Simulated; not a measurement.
# AlN: two normal modes frozen in

A grid of calculations on AlN (P6_3mc, No. 186; 4 atoms in the cell), to see where the energy is lowest and how it rises around there.

Method: DFT LDA, scalar-relativistic, plane waves, PAW.

**Measured values to compare with.**

From a printed reference work, monograph, for a bulk crystal of AlN: lattice constant a 3.11197 ± 0.00002 Å.

“Self-assembly of well-separated AlN nanowires directly on sputtered metallic TiN films”, 2019, arxiv:1910.07391 quotes, for a bulk crystal of AlN: lattice constant c 4.9808 Å.

The results are compared with them further down.

## Step 1: Starting point

Symmetry: P6_3mc, No. 186, hexagonal system. Conventional cell: a = 3.111 Å, b = 3.111 Å, c = 4.978 Å, α = 90.00°, β = 90.00°, γ = 120.00°. Al (site symmetry 3m) is surrounded by 4 N at 1.89 to 1.92 Å. N (site symmetry 3m) has 4 Al at 1.89 to 1.92 Å as nearest neighbours.

Coordinates:

```
Al N
1.0
     3.11100    0.00000    0.00000
    -1.55550    2.69421    0.00000
     0.00000    0.00000    4.97800
Al N
2 2
Direct
  0.33333 0.66667 0.00000
  0.66667 0.33333 0.50000
  0.33333 0.66667 0.38500
  0.66667 0.33333 0.88500
```

Source of the structure: the Crystallography Open Database.

## Step 2: Probe: one point at the start

Input file input.yaml:

```yaml
crystal:
  lattice:
    - [3.1110021516, 0.0, 0.0]
    - [-1.5555010758, 2.6942068945, 0.0]
    - [0.0, 0.0, 4.978]
  atoms:
    - { symbol: Al, position: [0.3333333333, 0.6666666667, 0.0] }
    - { symbol: Al, position: [0.6666666667, 0.3333333333, 0.5] }
    - { symbol: "N", position: [0.3333333333, 0.6666666667, 0.385] }
    - { symbol: "N", position: [0.6666666667, 0.3333333333, 0.885] }
basis:
  ecutwfc: 520.0
kpoints:
  mp_grid: { grid: [6, 6, 4] }
hamiltonian:
  xc: lda
  pseudopotentials: { kind: paw, paw: { folder: soft_1 } }
scf:
  occupations: { method: gaussian, width: 0.1 }
output:
  forces: true
  stress: true
  eigenvalues: true
```

The run is started by

```sh
$ dft run input.yaml --threads 1 --pin off --max-ram 2048MiB --backend cpu --events-out ev --progress --plain --runs-dir out
```

Output, cut to the lines that bear on the results:

```text
[...]
SCF converged after 6 iterations
Free energy (F): -1779.703560 eV
[...]
E sigma→0 (E₀):  -1779.703560 eV
Fermi energy:    9.004858 eV
[...]
--- Forces (eV/Å), atoms counted from 1 ---
  atom   1  Al     0.00000000    -0.00000000     0.18232193
  atom   2  Al     0.00000000     0.00000000     0.18232193
  atom   3  N      0.00000000     0.00000000    -0.18228026
  atom   4  N      0.00000000    -0.00000000    -0.18228026
[...]
--- Stress (GPa, compression-positive) ---
       -3.867634       0.000000       0.000000
        0.000000      -3.867634       0.000000
        0.000000      -0.000000      -5.369642
  P = ⅓ Tr σ = -4.3683 GPa (-43.683 kbar)
--- Band table (eV; the first three rows and the last of 21) ---
  k-point 0: bands = ["-8.1638", "-5.9485", "0.8448", "5.9680", "5.9680", "6.6221", "6.6221", "6.9152", "11.0945", "13.4221", "17.3866", "17.8103"]
[...]
```

It took 2.6 s on 1 thread of Arm Neoverse N1, shared host; peak memory 0.27 GiB.

From the probe: pressure -4.4 GPa, largest force 0.18 eV/Å, gap on this mesh 4.18 eV. By this gap the next run takes a mesh of 9×9×6 and a smearing of 0.02 eV.

## Step 3: The relaxation

Edit input.yaml of step 2 so:

```diff
@@ -13,3 +13,3 @@
 kpoints:
-  mp_grid: { grid: [6, 6, 4] }
+  mp_grid: { grid: [9, 9, 6] }
 hamiltonian:
@@ -18,3 +18,3 @@
 scf:
-  occupations: { method: gaussian, width: 0.1 }
+  occupations: { method: gaussian, width: 0.02 }
 output:
@@ -23 +23,10 @@
   eigenvalues: true
+  write_density: true
+  write_potential: true
+  elf: true
+  volumetric_format: npy
+relax:
+  adjacent_minimum: "off"
+  f_tol: 0.005
+  max_steps: 80
+  cell: { stress_tol: 0.05 }
```

The run is started by

```sh
$ dft run input.yaml --threads 1 --pin off --max-ram 2048MiB --backend cpu --events-out ev --progress --plain --runs-dir out
```

Output:

```text
Warning: <dir> the record states the generating functional pbe (its physics header spells it `PBE`), which answers neither for hamiltonian.xc's functional nor for the lda family's — results may be inconsistent (PPs are generated against a specific XC)
Warning: <dir> the record states the generating functional pbe (its physics header spells it `PBE`), which answers neither for hamiltonian.xc's functional nor for the lda family's — results may be inconsistent (PPs are generated against a specific XC)
Warning: RAYON_NUM_THREADS=1 ignored (pool sized by the plan → 1); use --threads N
Engine: dft, aarch64-unknown-linux-gnu
Pseudopotentials: kind: paw
Pseudopotential: Al, paw, valence charge 3, recommended cutoff 420 eV (normal), <dir>
Pseudopotential: N, paw, valence charge 5, recommended cutoff 420 eV (normal), <dir>
Functional definition: SPW92
  exchange = slater_x
  correlation = pw_c
Crystal: 4 atoms, lattice volume = 41.724 Å³
Basis set: ecut = 520 eV, 1105 PW (Γ)
Bands: 12, of which v1, the nominal top of the filled ones, is band 8 counted from 1 (7 counted from 0)
Symmetry: 12 space group operations
Space group: P63mc (ITA 186), of the structure as read, at distance tolerance 3.5e-5 Å
k-points: 48 of 486 (time reversal used)
Non-local potential: Al, projectors of the file, l = 0: 2, l = 1: 2, l = 2: 1
Non-local potential: N, projectors of the file, l = 0: 2, l = 1: 2, l = 2: 1
PAW form: soft (Blöchl's): semilocal exchange-correlation on the pseudo side does not see the compensation charge
PAW frozen core: Al, regenerated for the run's functional, and the local potential with it (the file was generated under x = pbe(κ = 0.804, μ = 0.2195149727645171), c = pbe(β = 0.06672455060314922))
PAW frozen core: N, regenerated for the run's functional, and the local potential with it (the file was generated under x = pbe(κ = 0.804, μ = 0.2195149727645171), c = pbe(β = 0.06672455060314922))
PAW one-centre angular grid: Al, 110 points (default); XC on 64 Gauss nodes
PAW one-centre angular grid: N, 110 points (default); XC on 64 Gauss nodes
Initial density: superposition of atomic densities (chi_scale 0.1, normalization cell, long waves kept (reshape's long-wave potential 0.00 eV rms))
Initial wavefunctions: pseudopotential atomic-orbital guess
Functional: x = slater, c = lda
SCF iter   1: F=—  HF=-1782.665917 eV  |F-HF|=—  |Δ(HF+E_count)|=         —  Δρ=1.34e-1  dr2=9.11e0  ethr=3.10e-3  ⟨swp⟩=5.8  Hψ=3708  notcnv=0
preconditioner: auto → none  [insulator: Δε(μ)=5.550 eV  Ē_g=14.180 eV  σ=0.020 eV  W_gap=1.00  n_scr=2 (ndim 8)  ℏωp=23.0 eV  f_vac=0.000  D(μ)=0.00/eV (n_scr^D=0)  ε∞_Penn≈3.6]
SCF iter   2: F=—  HF=-1779.840223 eV  |F-HF|=—  |Δ(HF+E_count)|=    2.83e0  Δρ=3.45e-2  dr2=3.35e-1  ethr=3.10e-3  ⟨swp⟩=3.0  Hψ=1700  notcnv=0
SCF iter   3: F=—  HF=-1779.720508 eV  |F-HF|=—  |Δ(HF+E_count)|=   1.20e-1  Δρ=1.29e-2  dr2=4.05e-2  ethr=2.09e-3  ⟨swp⟩=1.0  Hψ=664  notcnv=0
SCF iter   4: F=—  HF=-1779.704890 eV  |F-HF|=—  |Δ(HF+E_count)|=   1.56e-2  Δρ=4.79e-4  dr2=6.92e-5  ethr=2.53e-4  ⟨swp⟩=2.0  Hψ=765  notcnv=0
SCF iter   5: F=—  HF=-1779.704889 eV  |F-HF|=—  |Δ(HF+E_count)|=   9.54e-7  Δρ=4.44e-5  dr2=5.36e-7  ethr=4.32e-7  ⟨swp⟩=2.0  Hψ=929  notcnv=0
SCF iter   6: F=-1779.704889 eV  HF=-1779.704889 eV  |F-HF|=7.16e-10  |Δ(HF+E_count)|=   7.60e-8  Δρ=7.94e-6  dr2=8.72e-9  ethr=6.25e-10  ⟨swp⟩=8.8  Hψ=4362  notcnv=0
SCF 1 converged in 6 iterations: F = -1779.704889 eV  dr2 = 8.72e-9
relax step   1: F+E_penalty+E_count = -1779.70488893 eV  Δ(F+E_penalty+E_count) = +0.000e0 eV  max|allowed force component| = 1.834e-1 eV/Å  Δτ_max = 0.0000 Å  P = -4.363 GPa  Ω = 41.724 Å³  (6 SCF iters, dr2 threshold 1.00e-7 eV, accepted)
Crystal: 4 atoms, lattice volume = 41.277 Å³
Basis set: ecut = 520 eV, 1099 PW (Γ)
Initial density: handed on by an earlier stage of this run
Initial wavefunctions: those handed on with the density
iter 1 solved again at ethr=1.92e-5 eV; its pass at ethr=3.10e-3 eV (dr2=3.07e-3 eV) is discarded
SCF iter   1: F=—  HF=-1779.716444 eV  |F-HF|=—  |Δ(HF+E_count)|=         —  Δρ=2.57e-3  dr2=3.12e-3  ethr=1.92e-5  ⟨swp⟩=1.0  Hψ=3641  notcnv=0
preconditioner: auto → none  [insulator: Δε(μ)=4.311 eV  Ē_g=13.082 eV  σ=0.020 eV  W_gap=1.00  n_scr=2 (ndim 8)  ℏωp=23.1 eV  f_vac=0.000  D(μ)=0.00/eV (n_scr^D=0)  ε∞_Penn≈4.1]
SCF iter   2: F=—  HF=-1779.715480 eV  |F-HF|=—  |Δ(HF+E_count)|=   9.64e-4  Δρ=4.28e-4  dr2=7.34e-5  ethr=1.92e-5  ⟨swp⟩=2.1  Hψ=1028  notcnv=0
SCF iter   3: F=—  HF=-1779.715446 eV  |F-HF|=—  |Δ(HF+E_count)|=   3.33e-5  Δρ=1.57e-4  dr2=6.93e-6  ethr=4.59e-7  ⟨swp⟩=1.8  Hψ=829  notcnv=0
iter 4 did not close the SCF: its close was put off for the readings that it lacked (scf_convergence_deferred on its scf_iter line)
SCF iter   4: F=-1779.715442 eV  HF=-1779.715442 eV  |F-HF|=8.05e-9  |Δ(HF+E_count)|=   4.02e-6  Δρ=9.63e-6  dr2=2.14e-8  ethr=4.33e-8  ⟨swp⟩=2.0  Hψ=874  notcnv=0
iter 5 did not close the SCF: its close was put off for the readings that it lacked (scf_convergence_deferred on its scf_iter line)
SCF iter   5: F=-1779.715442 eV  HF=-1779.715442 eV  |F-HF|=6.66e-11  |Δ(HF+E_count)|=   3.21e-9  Δρ=1.64e-6  dr2=5.91e-10  ethr=1.34e-10  ⟨swp⟩=2.6  Hψ=974  notcnv=0
SCF iter   6: F=-1779.715442 eV  HF=-1779.715442 eV  |F-HF|=6.82e-13  |Δ(HF+E_count)|=  6.82e-13  Δρ=1.27e-7  dr2=3.60e-12  ethr=3.70e-12  ⟨swp⟩=3.7  Hψ=2503  notcnv=0
SCF 2 converged in 6 iterations: F = -1779.715442 eV  dr2 = 3.60e-12
relax step   2: F+E_penalty+E_count = -1779.71544225 eV  Δ(F+E_penalty+E_count) = -1.055e-2 eV  max|allowed force component| = 1.368e-1 eV/Å  Δτ_max = 0.0021 Å  P = -2.222 GPa  Ω = 41.277 Å³  energy of the carried Pulay correction = +3.453e-5 eV  (6 SCF iters, dr2 threshold 4.00e-7 eV, accepted)
Crystal: 4 atoms, lattice volume = 40.861 Å³
iter 1 solved again at ethr=2.13e-5 eV; its pass at ethr=3.10e-3 eV (dr2=3.40e-3 eV) is discarded
SCF iter   1: F=—  HF=-1779.721181 eV  |F-HF|=—  |Δ(HF+E_count)|=         —  Δρ=2.79e-3  dr2=3.50e-3  ethr=2.13e-5  ⟨swp⟩=1.0  Hψ=3658  notcnv=0
preconditioner: auto → none  [insulator: Δε(μ)=4.443 eV  Ē_g=13.158 eV  σ=0.020 eV  W_gap=1.00  n_scr=2 (ndim 8)  ℏωp=23.2 eV  f_vac=0.000  D(μ)=0.00/eV (n_scr^D=0)  ε∞_Penn≈4.1]
SCF iter   2: F=—  HF=-1779.720028 eV  |F-HF|=—  |Δ(HF+E_count)|=   1.15e-3  Δρ=5.74e-4  dr2=1.18e-4  ethr=2.13e-5  ⟨swp⟩=2.2  Hψ=1040  notcnv=0
SCF iter   3: F=—  HF=-1779.719979 eV  |F-HF|=—  |Δ(HF+E_count)|=   4.90e-5  Δρ=1.80e-4  dr2=7.89e-6  ethr=7.36e-7  ⟨swp⟩=2.0  Hψ=907  notcnv=0
iter 4 did not close the SCF: its close was put off for the readings that it lacked (scf_convergence_deferred on its scf_iter line)
SCF iter   4: F=-1779.719976 eV  HF=-1779.719976 eV  |F-HF|=3.13e-8  |Δ(HF+E_count)|=   3.48e-6  Δρ=1.85e-5  dr2=7.05e-8  ethr=4.93e-8  ⟨swp⟩=1.9  Hψ=860  notcnv=0
iter 5 did not close the SCF: its close was put off for the readings that it lacked (scf_convergence_deferred on its scf_iter line)
SCF iter   5: F=-1779.719976 eV  HF=-1779.719976 eV  |F-HF|=1.45e-10  |Δ(HF+E_count)|=   1.69e-8  Δρ=2.94e-6  dr2=1.54e-9  ethr=4.41e-10  ⟨swp⟩=2.7  Hψ=959  notcnv=0
SCF iter   6: F=-1779.719976 eV  HF=-1779.719976 eV  |F-HF|=6.82e-13  |Δ(HF+E_count)|=  3.98e-11  Δρ=1.53e-7  dr2=4.86e-12  ethr=9.63e-12  ⟨swp⟩=4.0  Hψ=2653  notcnv=0
SCF 3 converged in 6 iterations: F = -1779.719976 eV  dr2 = 4.86e-12
relax step   3: F+E_penalty+E_count = -1779.71997572 eV  Δ(F+E_penalty+E_count) = -4.533e-3 eV  max|allowed force component| = 2.613e-2 eV/Å  Δτ_max = 0.0063 Å  P = -0.100 GPa  Ω = 40.861 Å³  energy of the carried Pulay correction = +6.705e-5 eV  (6 SCF iters, dr2 threshold 4.00e-7 eV, accepted)
Crystal: 4 atoms, lattice volume = 40.841 Å³
iter 1 solved again at ethr=1.35e-7 eV; its pass at ethr=3.10e-3 eV (dr2=2.16e-5 eV) is discarded
SCF iter   1: F=—  HF=-1779.720047 eV  |F-HF|=—  |Δ(HF+E_count)|=         —  Δρ=2.47e-4  dr2=2.37e-5  ethr=1.35e-7  ⟨swp⟩=2.0  Hψ=3634  notcnv=0
preconditioner: auto → none  [insulator: Δε(μ)=4.416 eV  Ē_g=13.144 eV  σ=0.020 eV  W_gap=1.00  n_scr=2 (ndim 8)  ℏωp=23.2 eV  f_vac=0.000  D(μ)=0.00/eV (n_scr^D=0)  ε∞_Penn≈4.1]
SCF iter   2: F=—  HF=-1779.720038 eV  |F-HF|=—  |Δ(HF+E_count)|=   9.36e-6  Δρ=7.19e-5  dr2=1.57e-6  ethr=1.35e-7  ⟨swp⟩=2.6  Hψ=914  notcnv=0
iter 3 did not close the SCF: its close was put off for the readings that it lacked (scf_convergence_deferred on its scf_iter line)
SCF iter   3: F=-1779.720037 eV  HF=-1779.720037 eV  |F-HF|=1.15e-8  |Δ(HF+E_count)|=   5.94e-7  Δρ=1.51e-5  dr2=4.08e-8  ethr=9.79e-9  ⟨swp⟩=2.5  Hψ=935  notcnv=0
iter 4 did not close the SCF: its close was put off for the readings that it lacked (scf_convergence_deferred on its scf_iter line)
SCF iter   4: F=-1779.720037 eV  HF=-1779.720037 eV  |F-HF|=6.39e-10  |Δ(HF+E_count)|=   7.24e-9  Δρ=2.41e-6  dr2=1.30e-9  ethr=2.55e-10  ⟨swp⟩=2.0  Hψ=962  notcnv=0
iter 5 did not close the SCF: its close was put off for the readings that it lacked (scf_convergence_deferred on its scf_iter line)
SCF iter   5: F=-1779.720037 eV  HF=-1779.720037 eV  |F-HF|=2.05e-12  |Δ(HF+E_count)|=  1.77e-10  Δρ=3.26e-7  dr2=1.72e-11  ethr=8.15e-12  ⟨swp⟩=2.1  Hψ=854  notcnv=0
SCF iter   6: F=-1779.720037 eV  HF=-1779.720037 eV  |F-HF|=2.27e-13  |Δ(HF+E_count)|=  2.96e-12  Δρ=2.91e-8  dr2=1.01e-13  ethr=1.00e-12  ⟨swp⟩=3.5  Hψ=2153  notcnv=0
SCF 4 converged in 6 iterations: F = -1779.720037 eV  dr2 = 1.01e-13
relax step   4: F+E_penalty+E_count = -1779.72003738 eV  Δ(F+E_penalty+E_count) = -6.166e-5 eV  max|allowed force component| = 3.252e-4 eV/Å  Δτ_max = 0.0009 Å  P = -0.004 GPa  Ω = 40.841 Å³  energy of the carried Pulay correction = +6.855e-5 eV  (6 SCF iters, dr2 threshold 1.24e-7 eV, accepted)
Initial wavefunctions: pseudopotential atomic-orbital guess (no wavefunctions were taken with the density)
iter 1 solved again at ethr=1.13e-8 eV; its pass at ethr=3.10e-3 eV (dr2=1.80e-6 eV) is discarded
SCF iter   1: F=—  HF=-1779.719967 eV  |F-HF|=—  |Δ(HF+E_count)|=         —  Δρ=1.20e-5  dr2=4.18e-9  ethr=1.13e-8  ⟨swp⟩=3.0  Hψ=5624  notcnv=0
preconditioner: auto → none  [insulator: Δε(μ)=4.417 eV  Ē_g=13.144 eV  σ=0.020 eV  W_gap=1.00  n_scr=2 (ndim 8)  ℏωp=23.2 eV  f_vac=0.000  D(μ)=0.00/eV (n_scr^D=0)  ε∞_Penn≈4.1]
SCF iter   2: F=—  HF=-1779.719967 eV  |F-HF|=—  |Δ(HF+E_count)|=   8.95e-9  Δρ=6.04e-6  dr2=1.06e-9  ethr=2.62e-11  ⟨swp⟩=1.5  Hψ=625  notcnv=0
iter 3 did not close the SCF: its close was put off for the readings that it lacked (scf_convergence_deferred on its scf_iter line)
SCF iter   3: F=-1779.719967 eV  HF=-1779.719967 eV  |F-HF|=0.00e0  |Δ(HF+E_count)|=   3.16e-9  Δρ=4.48e-8  dr2=5.59e-13  ethr=6.65e-12  ⟨swp⟩=1.0  Hψ=576  notcnv=0
iter 4 did not close the SCF: its close was put off for the readings that it lacked (scf_convergence_deferred on its scf_iter line)
SCF iter   4: F=-1779.719967 eV  HF=-1779.719967 eV  |F-HF|=0.00e0  |Δ(HF+E_count)|=    0.00e0  Δρ=1.75e-8  dr2=8.68e-14  ethr=1.00e-12  ⟨swp⟩=1.0  Hψ=576  notcnv=0
iter 5 did not close the SCF: its close was put off for the readings that it lacked (scf_convergence_deferred on its scf_iter line)
SCF iter   5: F=-1779.719967 eV  HF=-1779.719967 eV  |F-HF|=4.55e-13  |Δ(HF+E_count)|=    0.00e0  Δρ=5.32e-9  dr2=7.13e-15  ethr=1.00e-12  ⟨swp⟩=1.0  Hψ=576  notcnv=0
iter 6 did not close the SCF: its close was put off for the readings that it lacked (scf_convergence_deferred on its scf_iter line)
SCF iter   6: F=-1779.719967 eV  HF=-1779.719967 eV  |F-HF|=2.27e-13  |Δ(HF+E_count)|=  4.55e-13  Δρ=1.78e-9  dr2=1.08e-15  ethr=1.00e-12  ⟨swp⟩=1.0  Hψ=576  notcnv=0
SCF iter   7: F=-1779.719967 eV  HF=-1779.719967 eV  |F-HF|=4.55e-13  |Δ(HF+E_count)|=  2.27e-13  Δρ=2.63e-10  dr2=2.44e-17  ethr=1.00e-12  ⟨swp⟩=2.0  Hψ=1525  notcnv=0
SCF 5 converged in 7 iterations: F = -1779.719967 eV  dr2 = 2.44e-17
relax step   5: F+E_penalty+E_count = -1779.71996667 eV  Δ(F+E_penalty+E_count) = +7.071e-5 eV  max|allowed force component| = 3.278e-4 eV/Å  Δτ_max = 0.0000 Å  P = -0.003 GPa  Ω = 40.841 Å³  stress off target by 1.09e-2 GPa  SCF on the basis re-selected at this cell (its energy is not comparable with the rows above)  (7 SCF iters)
basis re-selected at this cell: Δ(F+E_penalty+E_count) = +7.071e-5 eV, ΔP = +0.001 GPa vs the last step (what re-selecting the basis moved, of the pressure what is left beyond the Pulay correction that the steps carried, after the strain that the cell walked since its last selection, with what the two solves' SCF thresholds leave and, on support functions, any second-order correction that the steps lacked; it is no measure of the basis error at this ecutwfc). This SCF's stress stands 1.09e-2 GPa from its target on what of the cell is left free (relax.cell.stress_tol is 5.00e-2 GPa) and its largest allowed force component is 3.28e-4 eV/Å (relax.f_tol is 5.00e-3 eV/Å): within both
SCF converged after 7 iterations
Free energy (F): -1779.719967 eV
Harris-Foulkes:  -1779.719967 eV  (|F-HF|=4.55e-13)
Internal energy: -1779.719967 eV  (E = F + TS)
E sigma→0 (E₀):  -1779.719967 eV
Fermi energy:    9.302058 eV
--- Per-component energies (eV) ---
  E_band       = 29.379076
  E_kinetic    = 313.828021
  E_local      = -417.741885  (includes V_loc(G=0)·N_el)
  E_nonlocal   = 93.537852
  E_hartree    = 152.387012
  E_xc         = -196.358653
  E_vxc        = -213.806290  (∫ρ·V_xc dr)
  E_paw        = -1129.366665  (= ΣΔE_a)
  E_vpaw       = -51.212561  (= ΣTr[D̂ρ^β])
  E_aug_tail   = -0.000086  (compensation charges beyond the density's cutoff)
  E_ewald      = -596.277084
  E_core_change = 0.271521  (= ΣΔE_core)
  E_smearing   = -0.000000  (= −TS)
  E_closure    = 0.000000  (closes the sum)
  Σ components = -1779.719967   (vs F -1779.719967, Δ=0.00e0)
--- Forces (eV/Å), atoms counted from 1 ---
  atom   1  Al    -0.00000000    -0.00000000    -0.00032669
  atom   2  Al    -0.00000000     0.00000000    -0.00032669
  atom   3  N      0.00000000    -0.00000000     0.00032881
  atom   4  N      0.00000000     0.00000000     0.00032881
  max |Σ_I F_I| component: 4.25e-6 eV/Å
--- Stress (GPa, compression-positive) ---
        0.001033      -0.000000      -0.000000
        0.000000       0.001033       0.000000
       -0.000000       0.000000      -0.010916
  P = ⅓ Tr σ = -0.0029 GPa (-0.029 kbar)
--- Band table (eV; the first three rows and the last of 48) ---
  k-point 0: bands = ["-8.0648", "-5.7808", "0.9582", "6.2085", "6.2085", "6.8665", "6.8665", "7.0938", "11.5103", "13.8314", "17.7524", "18.2019"]
  k-point 1: bands = ["-7.9537", "-6.0076", "1.3505", "6.2501", "6.2501", "6.4962", "6.8200", "6.8200", "11.9875", "13.9056", "17.5727", "18.1700"]
  k-point 2: bands = ["-7.6310", "-6.5396", "2.3676", "5.1962", "6.3656", "6.3656", "6.6947", "6.6947", "12.9171", "13.9908", "17.2776", "18.2221"]
  k-point 47: bands = ["-5.3544", "-5.3544", "2.1547", "2.1547", "3.1122", "3.1122", "6.2881", "6.2881", "14.4537", "14.4537", "14.9265", "14.9265"]
--- Relaxed structure (4 steps of the walk, 4 accepted, 1 SCFs on fresh bases) ---
  F+E_penalty+E_count = -1779.71996667 eV   max|allowed force component| = 3.278e-4 eV/Å   (the final SCF, on the basis selected at the relaxed cell)
  cell:  # Å, volume = 40.8414 Å³
    - [3.0886152929449637, 0.0, -2.2544616789076554e-88]
    - [-1.5443076464724819, 2.674819306207455, 1.1272308394538277e-88]
    - [-3.6074260610391577e-88, 0.0, 4.943584290551589]
  atoms:
    - { symbol: Al, position: [0.33333333333333326, 0.6666666666666665, 0.0015210181899560679] }
    - { symbol: Al, position: [0.6666666666666665, 0.33333333333333326, 0.5015210181899559] }
    - { symbol: N, position: [0.33333333333333326, 0.6666666666666665, 0.3834789818100438] }
    - { symbol: N, position: [0.6666666666666665, 0.33333333333333326, 0.8834789818100437] }
```

Wall time 34 s (1 thread of Arm Neoverse N1, shared host); peak memory 0.32 GiB.

Relaxation path:

| step | E - E(step 1) (eV/cell) | largest force component (eV/Å) | pressure (GPa) | volume (Å³) |
| --- | --- | --- | --- | --- |
| 1 | 0.0000 | 0.1834 | -4.36 | 41.72 |
| 2 | -0.0106 | 0.1368 | -2.22 | 41.28 |
| 3 | -0.0151 | 0.0261 | -0.10 | 40.86 |
| 4 | -0.0151 | 0.0003 | 0.00 | 40.84 |
| 5 | -0.0151 | 0.0003 | 0.00 | 40.84 |

Step 1 is the start. Step 5 repeats the geometry before it on a plane-wave basis chosen anew for that cell, so its energy need not be comparable with the rows above.

|  | before | after | change |
| --- | --- | --- | --- |
| a (Å) | 3.111 | 3.089 | -0.7 % |
| b (Å) | 3.111 | 3.089 | -0.7 % |
| c (Å) | 4.978 | 4.944 | -0.7 % |
| volume (Å³/atom) | 10.43 | 10.21 | -2.1 % |
| shortest distance (Å) | 1.885 | 1.876 | -0.5 % |
| space group (0.01 Å) | P6_3mc | P6_3mc | same |

The run keeps the 12 symmetry operations of the start, so it could not have lowered the symmetry.

Density in a lattice plane of the grid's cell (edges 3.09 and 4.94 Å, at 0.333 of the third edge), which holds Al and N.

Ten even steps from '0' (0.05 e/Å³) to '9' (3.50 e/Å³):
```
10000124788631
10000126999842
00000125899742
00000013687521
00000012343210
00000001121100
00000000000000
00000000000000
00000000000000
00000000000000
11111000000000
11111100000000
01111000000000
00000000000000
00000000000000
00000000000000
00000000000000
00000000000000
00000001111110
00000012344321
```
Columns run along the first of these edges and rows up along the second, over one cell in 14 and 20 even steps from the bottom left corner. Atoms in the plane (fractional): Al at (0.67, 0.50), N at (0.67, 0.88).

ELF in the same plane.

Ten even steps from '0' (0.01) to '9' (0.87):
```
84226899756899
85226898512699
74225898523699
63114789878898
42012579999987
21001368999975
11111235777642
22222111111111
45555420000002
77777640011015
88888752000037
88888863000147
77877753100146
67776542101135
45665421100113
23443210000011
12222111122111
21111234555543
42113578888876
74125899989999
```
Columns run along the first of these edges and rows up along the second, over one cell in 14 and 20 even steps from the bottom left corner. Atoms in the plane (fractional): Al at (0.67, 0.50), N at (0.67, 0.88).

Both are smooth fields of the valence electrons: close to the nuclei they are not physical.

Maxima of ELF outside the ion cores: 0.89 on the N–Al line, 0.8 Å from N.

[end of part 1 of 3]
